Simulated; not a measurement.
# HgBr (Kuzminite): maximally localised Wannier functions, part 2 of 4

Where do the localised orbitals of HgBr (Kuzminite) sit, how far are they spread, and how do the settings change that? Plan: PBE, anion s p, 6×6×6; PBE, anion s p, 4×4×4; PBE, anion s p, 8×8×8; PBE, anion p, 6×6×6; PBE, metal d and anion p, 6×6×6; PBE, metal d, 6×6×6; r2SCAN, anion s p, 6×6×6; r2SCAN, anion p, 6×6×6; r2SCAN, metal d and anion p, 6×6×6 (level, trial orbitals, Wannier mesh).

Plane waves, PAW; no spin-orbit coupling unless a run is so named. The steps go on from the part before.

## 3. PBE, anion s p, 4×4×4

The input, input.yaml:

```yaml
crystal:
  lattice:
    - [-2.3028695549, 2.3028695549, 5.6304532054]
    - [2.3028695549, -2.3028695549, 5.6304532054]
    - [2.3028695549, 2.3028695549, -5.6304532054]
  atoms:
    - { symbol: Hg, position: [0.1144594089, 0.1144594089, 0.0] }
    - { symbol: Hg, position: [0.8855405911, 0.8855405911, 0.0] }
    - { symbol: Br, position: [0.3440044766, 0.3440044766, 0.0] }
    - { symbol: Br, position: [0.6559955234, 0.6559955234, 0.0] }
kpoints:
  mp_grid: { grid: [6, 6, 6] }
  band_path:
    path:
      - [[0.0, 0.0, 0.0], [1.012962390106e-17, -1.012962390106e-17, 0.5], [0.25, 0.25, 0.25], [-2.69756503877e-17, 0.5, 2.69756503877e-17], [0.0, 0.0, 0.0], [0.5, 0.5, -0.5], [0.2918207655269, 0.7081792344731, -0.2918207655269]]
      - [[-0.2918207655269, 0.2918207655269, 0.2918207655269], [0.0, 0.0, 0.0]]
      - [[1.012962390106e-17, -1.012962390106e-17, 0.5], [-0.08364153105384, 0.08364153105384, 0.5]]
      - [[0.5, 0.5, -0.08364153105384], [0.5, 0.5, -0.5]]
    npoints: 10
hamiltonian:
  xc: pbe
scf:
  occupations: { method: fixed }
  n_extra_bands: 6
output:
  forces: false
  stress: false
  eigenvalues: true
  wannier:
    kmesh: [4, 4, 4]
    projections: [{ species: Br, l: s, shell: 4 }, { species: Br, l: p, shell: 4 }]
    minimise: true
    write_hr: true
    conv_tol: 1.0e-08
    max_iter: 3000
  write_density: true
  write_potential: true
  elf: true
  volumetric_format: npy
```

Launch:

```bash
dft run input.yaml --threads 4 --pin off --max-ram 3686MiB --backend cpu --events-out ev --progress --plain --runs-dir out
```

Output:

```text
Warning: RAYON_NUM_THREADS=4 ignored (pool sized by the plan → 4); use --threads N
scf.n_extra_bands = 6 over 27 filled bands (N_el = 54.0): the run solves 33 bands
Engine: dft, aarch64-unknown-linux-gnu
Pseudopotentials: kind: paw
Pseudopotential: Hg, paw, valence charge 20, recommended cutoff 420 eV (normal), Hg.paw
Pseudopotential: Br, paw, valence charge 7, recommended cutoff 420 eV (normal), Br.paw
Functional definition: PBE
  parameter kappa = 0.804
  parameter beta = 0.06672455060314922
  exchange = pbe_x(kappa = kappa, mu = beta*pi^2/3)
  correlation = pbe_c(beta = beta)
Crystal: 4 atoms, lattice volume = 119.438 Å³
Basis set: ecut = 420 eV, 2355 PW (Γ)
Bands: 33, of which v1, the nominal top of the filled ones, is band 27 counted from 1 (26 counted from 0)
Symmetry: 16 space group operations
Space group: I4/mmm (ITA 139), of the structure as read, at distance tolerance 4.9e-5 Å
k-points: 30 of 216
Non-local potential: Hg, projectors of the file, l = 0: 3, l = 1: 2, l = 2: 2, l = 3: 1
Non-local potential: Br, projectors of the file, l = 0: 2, l = 1: 2, l = 2: 2
PAW form: soft (Blöchl's): semilocal exchange-correlation on the pseudo side does not see the compensation charge
PAW one-centre angular grid: Hg, 590 points (default); XC on 64 Gauss nodes
PAW one-centre angular grid: Br, 110 points (default); XC on 64 Gauss nodes
Initial density: superposition of atomic densities (neutral atoms: chi_scale 0, normalization atom), corrected by the library's trained network
Initial wavefunctions: pseudopotential atomic-orbital guess
Functional: x = pbe(κ = 0.804, μ = 0.2195149727645171), c = pbe(β = 0.06672455060314922)
SCF iter   1: F=—  HF=-33194.893939 eV  |F-HF|=—  |Δ(HF+E_count)|=         —  Δρ=9.12e-4  dr2=1.23e-3  ethr=1.77e-3  ⟨swp⟩=5.0  Hψ=3512  notcnv=0  defer=111
preconditioner: auto → Resta (q_TF=auto, 2.390 Å⁻¹)  ε∞=4.8  [insulator: Δε(μ)=1.878 eV  Ē_g=10.730 eV  n_scr=32 (ndim 8)  ℏωp=20.9 eV  f_vac=0.077  ε∞_Penn≈4.8]
SCF iter   2: F=—  HF=-33194.896169 eV  |F-HF|=—  |Δ(HF+E_count)|=   2.23e-3  Δρ=4.82e-4  dr2=1.87e-4  ethr=2.28e-6  ⟨swp⟩=3.3  Hψ=2595  notcnv=0  defer=119
SCF iter   3: F=—  HF=-33194.896263 eV  |F-HF|=—  |Δ(HF+E_count)|=   9.42e-5  Δρ=1.94e-4  dr2=2.69e-5  ethr=3.45e-7  ⟨swp⟩=2.0  Hψ=1475  notcnv=0  defer=118
SCF iter   4: F=—  HF=-33194.896211 eV  |F-HF|=—  |Δ(HF+E_count)|=   5.24e-5  Δρ=3.54e-5  dr2=1.68e-6  ethr=4.99e-8  ⟨swp⟩=2.0  Hψ=1516  notcnv=0  defer=99
SCF iter   5: F=—  HF=-33194.896214 eV  |F-HF|=—  |Δ(HF+E_count)|=   3.24e-6  Δρ=1.09e-5  dr2=2.24e-7  ethr=3.11e-9  ⟨swp⟩=2.0  Hψ=1515  notcnv=0  defer=108
SCF iter   6: F=-33194.896214 eV  HF=-33194.896214 eV  |F-HF|=1.42e-9  |Δ(HF+E_count)|=   3.65e-7  Δρ=4.69e-6  dr2=2.91e-8  ethr=1.85e-10  ⟨swp⟩=9.6  Hψ=4165  notcnv=0
SCF 1 converged in 6 iterations: F = -33194.896214 eV  dr2 = 2.91e-8
NSCF: frozen V_eff on 94 k-points
NSCF: frozen V_eff on 17 k-points
the Wannier pass solved 17 of the 64 points of its mesh, and has the states at the others by symmetry: states obtained by the crystal's operations at points that were solved too leave a residual of 3.86e-13 eV (read by the count's bands and the next), within 8.33e-6 eV
SCF converged after 6 iterations
Free energy (F): -33194.896214 eV
Harris-Foulkes:  -33194.896214 eV  (|F-HF|=1.42e-9)
Internal energy: -33194.896214 eV  (E = F + TS)
E sigma→0 (E₀):  -33194.896214 eV
Fermi energy:    6.160138 eV
--- Per-component energies (eV) ---
  E_band       = -1056.949200
  E_kinetic    = 1473.915581
  E_local      = -7529.443719  (includes V_loc(G=0)·N_el)
  E_nonlocal   = 286.878735
  E_hartree    = 3174.585369
  E_xc         = -968.310004
  E_vxc        = -729.652324  (∫ρ·V_xc dr)
  E_paw        = -24383.328485  (= ΣΔE_a)
  E_vpaw       = -907.832722  (= ΣTr[D̂ρ^β])
  E_aug_tail   = 0.001868  (compensation charges beyond the density's cutoff)
  E_ewald      = -5249.195560
  E_smearing   = -0.000000  (= −TS)
  E_closure    = 0.000000  (closes the sum)
  Σ components = -33194.896214   (vs F -33194.896214, Δ=0.00e0)
--- Band table (eV; the first three rows and the last of 30) ---
  k-point 0: bands = ["-107.2906", "-107.2833", "-55.9229", "-55.7740", "-55.7062", "-55.7062", "-55.6930", "-55.6930", "-8.0666", "-7.4864", "-0.8817", "0.2534", "0.2534", "0.8266", "0.8536", "0.9864", "1.0858", "1.0890", "1.0890", "1.4329", "3.1333", "3.2615", "3.2961", "4.4134", "4.4134", "4.9017", "4.9017", "9.1591", "12.0736", "12.0736", "13.0035", "13.2548", "14.3150"]
  k-point 1: bands = ["-107.2906", "-107.2833", "-55.9229", "-55.7740", "-55.7062", "-55.7062", "-55.6930", "-55.6930", "-7.9927", "-7.5139", "-0.8717", "0.1931", "0.2461", "0.7892", "0.8540", "0.9548", "0.9642", "1.1064", "1.2124", "1.3716", "2.5906", "3.0109", "3.4580", "4.2555", "4.8071", "5.2060", "5.6624", "9.3365", "10.5953", "11.4190", "13.3952", "13.4476", "13.5784"]
  k-point 2: bands = ["-107.2906", "-107.2833", "-55.9228", "-55.7740", "-55.7062", "-55.7062", "-55.6930", "-55.6930", "-7.8517", "-7.5806", "-0.8589", "0.0948", "0.2341", "0.8060", "0.9210", "0.9449", "0.9533", "1.1267", "1.2970", "1.3332", "2.3851", "3.1169", "3.7722", "3.9380", "4.5599", "4.9735", "5.5143", "9.3842", "10.9806", "11.3410", "12.6494", "12.7744", "14.0652"]
  k-point 29: bands = ["-107.2906", "-107.2833", "-55.9228", "-55.7741", "-55.7062", "-55.7062", "-55.6929", "-55.6929", "-7.8911", "-7.6619", "-0.8680", "0.1393", "0.1393", "0.7763", "0.8998", "0.9029", "1.0378", "1.0382", "1.3410", "1.3410", "2.1734", "3.7112", "3.9401", "3.9401", "5.1574", "5.1574", "5.4710", "8.4936", "11.4735", "12.7399", "13.4452", "13.4452", "14.8500"]
Wannier search: line search 1 of at most 3000: gauge-dependent spread (as the search counts it) 2.4636588 Å², largest recent change 6.3e-1 Å² and fall left 1.7e-2 Å² against conv_tol 1.0e-8 Å², 0 stops escaped
```

It took 5.4 s on 4 threads of Arm Neoverse V1, shared host; peak memory 0.5 GiB.

wannier.win names the bands that the functions span: 9-10, combinations of 21-27 (counted from 1; 27 are filled). Combinations are drawn from entangled bands, so such a model needn't follow any one band.

The head of wannier.spreads.toml:

```toml
omega_i_ang2 = 18.02280796261175
omega_d_ang2 = 0.013153383788222646
omega_od_ang2 = 1.2651728253106107
omega_total_ang2 = 19.301134171710583
least_projectability = 0.5631572443783364
b_vectors_match_mmn = true
n_iter = 37
converged = true
rejected_fitted_steps = 1
```

The functions (centres in Å, on-site energies from the top of the filled bands):

| n | x | y | z | spread (Å²) | on-site (eV) | nearest atoms | distance (Å) |
| --- | --- | --- | --- | --- | --- | --- | --- |
| 1 | 0.435 | 0.206 | 3.880 | 2.098 | -5.402 | Br3 | 0.48 |
| 2 | -0.399 | 0.269 | 7.381 | 2.096 | -5.424 | Br4 | 0.48 |
| 3 | 0.000 | 0.000 | 2.864 | 3.353 | -3.620 | Br3 | 1.01 |
| 4 | -0.399 | 0.269 | 3.880 | 2.096 | -5.424 | Br3 | 0.48 |
| 5 | -0.035 | -0.480 | 3.879 | 2.104 | -5.350 | Br3 | 0.48 |
| 6 | 0.000 | 0.000 | 8.397 | 3.353 | -3.620 | Br4 | 1.01 |
| 7 | 0.435 | 0.206 | 7.381 | 2.098 | -5.402 | Br4 | 0.48 |
| 8 | -0.035 | -0.480 | 7.382 | 2.104 | -5.350 | Br4 | 0.48 |

Along the path each interpolated band stays within 0.02, 0.02, 0.36, 1.21, 0.49, 0.44, 0.15, 0.26 eV of the nearest computed level, from the lowest band up.

Misses of an eV or more mean that the model does not follow those bands.

## 4. PBE, anion s p, 8×8×8

input.yaml, as its differences from that of step 3:

```diff
@@ -29,3 +29,3 @@
   wannier:
-    kmesh: [4, 4, 4]
+    kmesh: [8, 8, 8]
     projections: [{ species: Br, l: s, shell: 4 }, { species: Br, l: p, shell: 4 }]
```

Launch:

```bash
dft run input.yaml --threads 4 --pin off --max-ram 3686MiB --backend cpu --events-out ev --progress --plain --runs-dir out
```

Output:

```text
Warning: RAYON_NUM_THREADS=4 ignored (pool sized by the plan → 4); use --threads N
scf.n_extra_bands = 6 over 27 filled bands (N_el = 54.0): the run solves 33 bands
[... 9 set-up lines as earlier in the session ...]
Crystal: 4 atoms, lattice volume = 119.438 Å³
Basis set: ecut = 420 eV, 2355 PW (Γ)
Bands: 33, of which v1, the nominal top of the filled ones, is band 27 counted from 1 (26 counted from 0)
[... 2 set-up lines as earlier in the session ...]
k-points: 30 of 216
[... 8 set-up lines as earlier in the session ...]
SCF iter   1: F=—  HF=-33194.893939 eV  |F-HF|=—  |Δ(HF+E_count)|=         —  Δρ=9.12e-4  dr2=1.23e-3  ethr=1.77e-3  ⟨swp⟩=5.0  Hψ=3512  notcnv=0  defer=111
preconditioner: auto → Resta (q_TF=auto, 2.390 Å⁻¹)  ε∞=4.8  [insulator: Δε(μ)=1.878 eV  Ē_g=10.730 eV  n_scr=32 (ndim 8)  ℏωp=20.9 eV  f_vac=0.077  ε∞_Penn≈4.8]
SCF iter   2: F=—  HF=-33194.896169 eV  |F-HF|=—  |Δ(HF+E_count)|=   2.23e-3  Δρ=4.82e-4  dr2=1.87e-4  ethr=2.28e-6  ⟨swp⟩=3.3  Hψ=2595  notcnv=0  defer=119
SCF iter   3: F=—  HF=-33194.896263 eV  |F-HF|=—  |Δ(HF+E_count)|=   9.42e-5  Δρ=1.94e-4  dr2=2.69e-5  ethr=3.45e-7  ⟨swp⟩=2.0  Hψ=1475  notcnv=0  defer=118
SCF iter   4: F=—  HF=-33194.896211 eV  |F-HF|=—  |Δ(HF+E_count)|=   5.24e-5  Δρ=3.54e-5  dr2=1.68e-6  ethr=4.99e-8  ⟨swp⟩=2.0  Hψ=1516  notcnv=0  defer=99
SCF iter   5: F=—  HF=-33194.896214 eV  |F-HF|=—  |Δ(HF+E_count)|=   3.24e-6  Δρ=1.09e-5  dr2=2.24e-7  ethr=3.11e-9  ⟨swp⟩=2.0  Hψ=1515  notcnv=0  defer=108
SCF iter   6: F=-33194.896214 eV  HF=-33194.896214 eV  |F-HF|=1.42e-9  |Δ(HF+E_count)|=   3.65e-7  Δρ=4.69e-6  dr2=2.91e-8  ethr=1.85e-10  ⟨swp⟩=9.6  Hψ=4165  notcnv=0
SCF 1 converged in 6 iterations: F = -33194.896214 eV  dr2 = 2.91e-8
NSCF: frozen V_eff on 94 k-points
NSCF: frozen V_eff on 63 k-points
the Wannier pass solved 63 of the 512 points of its mesh, and has the states at the others by symmetry: states obtained by the crystal's operations at points that were solved too leave a residual of 5.32e-13 eV (read by the count's bands and the next), within 6.67e-6 eV
SCF converged after 6 iterations
Free energy (F): -33194.896214 eV
Harris-Foulkes:  -33194.896214 eV  (|F-HF|=1.42e-9)
Internal energy: -33194.896214 eV  (E = F + TS)
E sigma→0 (E₀):  -33194.896214 eV
Fermi energy:    6.160138 eV
--- Per-component energies (eV) ---
  E_band       = -1056.949200
  E_kinetic    = 1473.915581
  E_local      = -7529.443719  (includes V_loc(G=0)·N_el)
  E_nonlocal   = 286.878735
  E_hartree    = 3174.585369
  E_xc         = -968.310004
  E_vxc        = -729.652324  (∫ρ·V_xc dr)
  E_paw        = -24383.328485  (= ΣΔE_a)
  E_vpaw       = -907.832722  (= ΣTr[D̂ρ^β])
  E_aug_tail   = 0.001868  (compensation charges beyond the density's cutoff)
  E_ewald      = -5249.195560
  E_smearing   = -0.000000  (= −TS)
  E_closure    = 0.000000  (closes the sum)
  Σ components = -33194.896214   (vs F -33194.896214, Δ=0.00e0)
--- Band table (eV; the first three rows and the last of 30) ---
  k-point 0: bands = ["-107.2906", "-107.2833", "-55.9229", "-55.7740", "-55.7062", "-55.7062", "-55.6930", "-55.6930", "-8.0666", "-7.4864", "-0.8817", "0.2534", "0.2534", "0.8266", "0.8536", "0.9864", "1.0858", "1.0890", "1.0890", "1.4329", "3.1333", "3.2615", "3.2961", "4.4134", "4.4134", "4.9017", "4.9017", "9.1591", "12.0736", "12.0736", "13.0035", "13.2548", "14.3150"]
  k-point 1: bands = ["-107.2906", "-107.2833", "-55.9229", "-55.7740", "-55.7062", "-55.7062", "-55.6930", "-55.6930", "-7.9927", "-7.5139", "-0.8717", "0.1931", "0.2461", "0.7892", "0.8540", "0.9548", "0.9642", "1.1064", "1.2124", "1.3716", "2.5906", "3.0109", "3.4580", "4.2555", "4.8071", "5.2060", "5.6624", "9.3365", "10.5953", "11.4190", "13.3952", "13.4476", "13.5784"]
  k-point 2: bands = ["-107.2906", "-107.2833", "-55.9228", "-55.7740", "-55.7062", "-55.7062", "-55.6930", "-55.6930", "-7.8517", "-7.5806", "-0.8589", "0.0948", "0.2341", "0.8060", "0.9210", "0.9449", "0.9533", "1.1267", "1.2970", "1.3332", "2.3851", "3.1169", "3.7722", "3.9380", "4.5599", "4.9735", "5.5143", "9.3842", "10.9806", "11.3410", "12.6494", "12.7744", "14.0652"]
  k-point 29: bands = ["-107.2906", "-107.2833", "-55.9228", "-55.7741", "-55.7062", "-55.7062", "-55.6929", "-55.6929", "-7.8911", "-7.6619", "-0.8680", "0.1393", "0.1393", "0.7763", "0.8998", "0.9029", "1.0378", "1.0382", "1.3410", "1.3410", "2.1734", "3.7112", "3.9401", "3.9401", "5.1574", "5.1574", "5.4710", "8.4936", "11.4735", "12.7399", "13.4452", "13.4452", "14.8500"]
Wannier search: line search 1 of at most 3000: gauge-dependent spread (as the search counts it) 2.3869632 Å², largest recent change 7.7e-1 Å² and fall left 5.4e-3 Å² against conv_tol 1.0e-8 Å², 0 stops escaped
```

Wall time 11 s (4 threads of Arm Neoverse V1, shared host); peak memory 0.95 GiB.

wannier.win names the bands that the functions span: 9-10, combinations of 21-27 (counted from 1; 27 are filled). Combinations are drawn from entangled bands, so such a model needn't follow any one band.

The head of wannier.spreads.toml:

```toml
omega_i_ang2 = 21.029555349979205
omega_d_ang2 = 0.017631206079263422
omega_od_ang2 = 1.1194369458861548
omega_total_ang2 = 22.166623501944624
least_projectability = 0.5631572444298938
b_vectors_match_mmn = true
n_iter = 31
converged = true
rejected_fitted_steps = 0
```

The functions (centres in Å, on-site energies from the top of the filled bands):

| n | x | y | z | spread (Å²) | on-site (eV) | nearest atoms | distance (Å) |
| --- | --- | --- | --- | --- | --- | --- | --- |
| 1 | -0.387 | -0.266 | 3.876 | 2.387 | -5.386 | Br3 | 0.47 |
| 2 | 0.425 | -0.201 | 7.385 | 2.388 | -5.379 | Br4 | 0.47 |
| 3 | 0.000 | 0.000 | 2.841 | 3.920 | -3.673 | Br3 | 1.03 |
| 4 | 0.425 | -0.201 | 3.876 | 2.388 | -5.379 | Br3 | 0.47 |
| 5 | -0.037 | 0.469 | 3.876 | 2.390 | -5.364 | Br3 | 0.47 |
| 6 | 0.000 | 0.000 | 8.420 | 3.920 | -3.673 | Br4 | 1.03 |
| 7 | -0.387 | -0.266 | 7.384 | 2.387 | -5.386 | Br4 | 0.47 |
| 8 | -0.037 | 0.469 | 7.385 | 2.390 | -5.364 | Br4 | 0.47 |

Along the path each interpolated band stays within 0.01, 0.01, 0.64, 1.21, 0.53, 0.49, 0.12, 0.28 eV of the nearest computed level, from the lowest band up.

Misses of an eV or more mean that the model does not follow those bands.

[end of part 2 of 4]
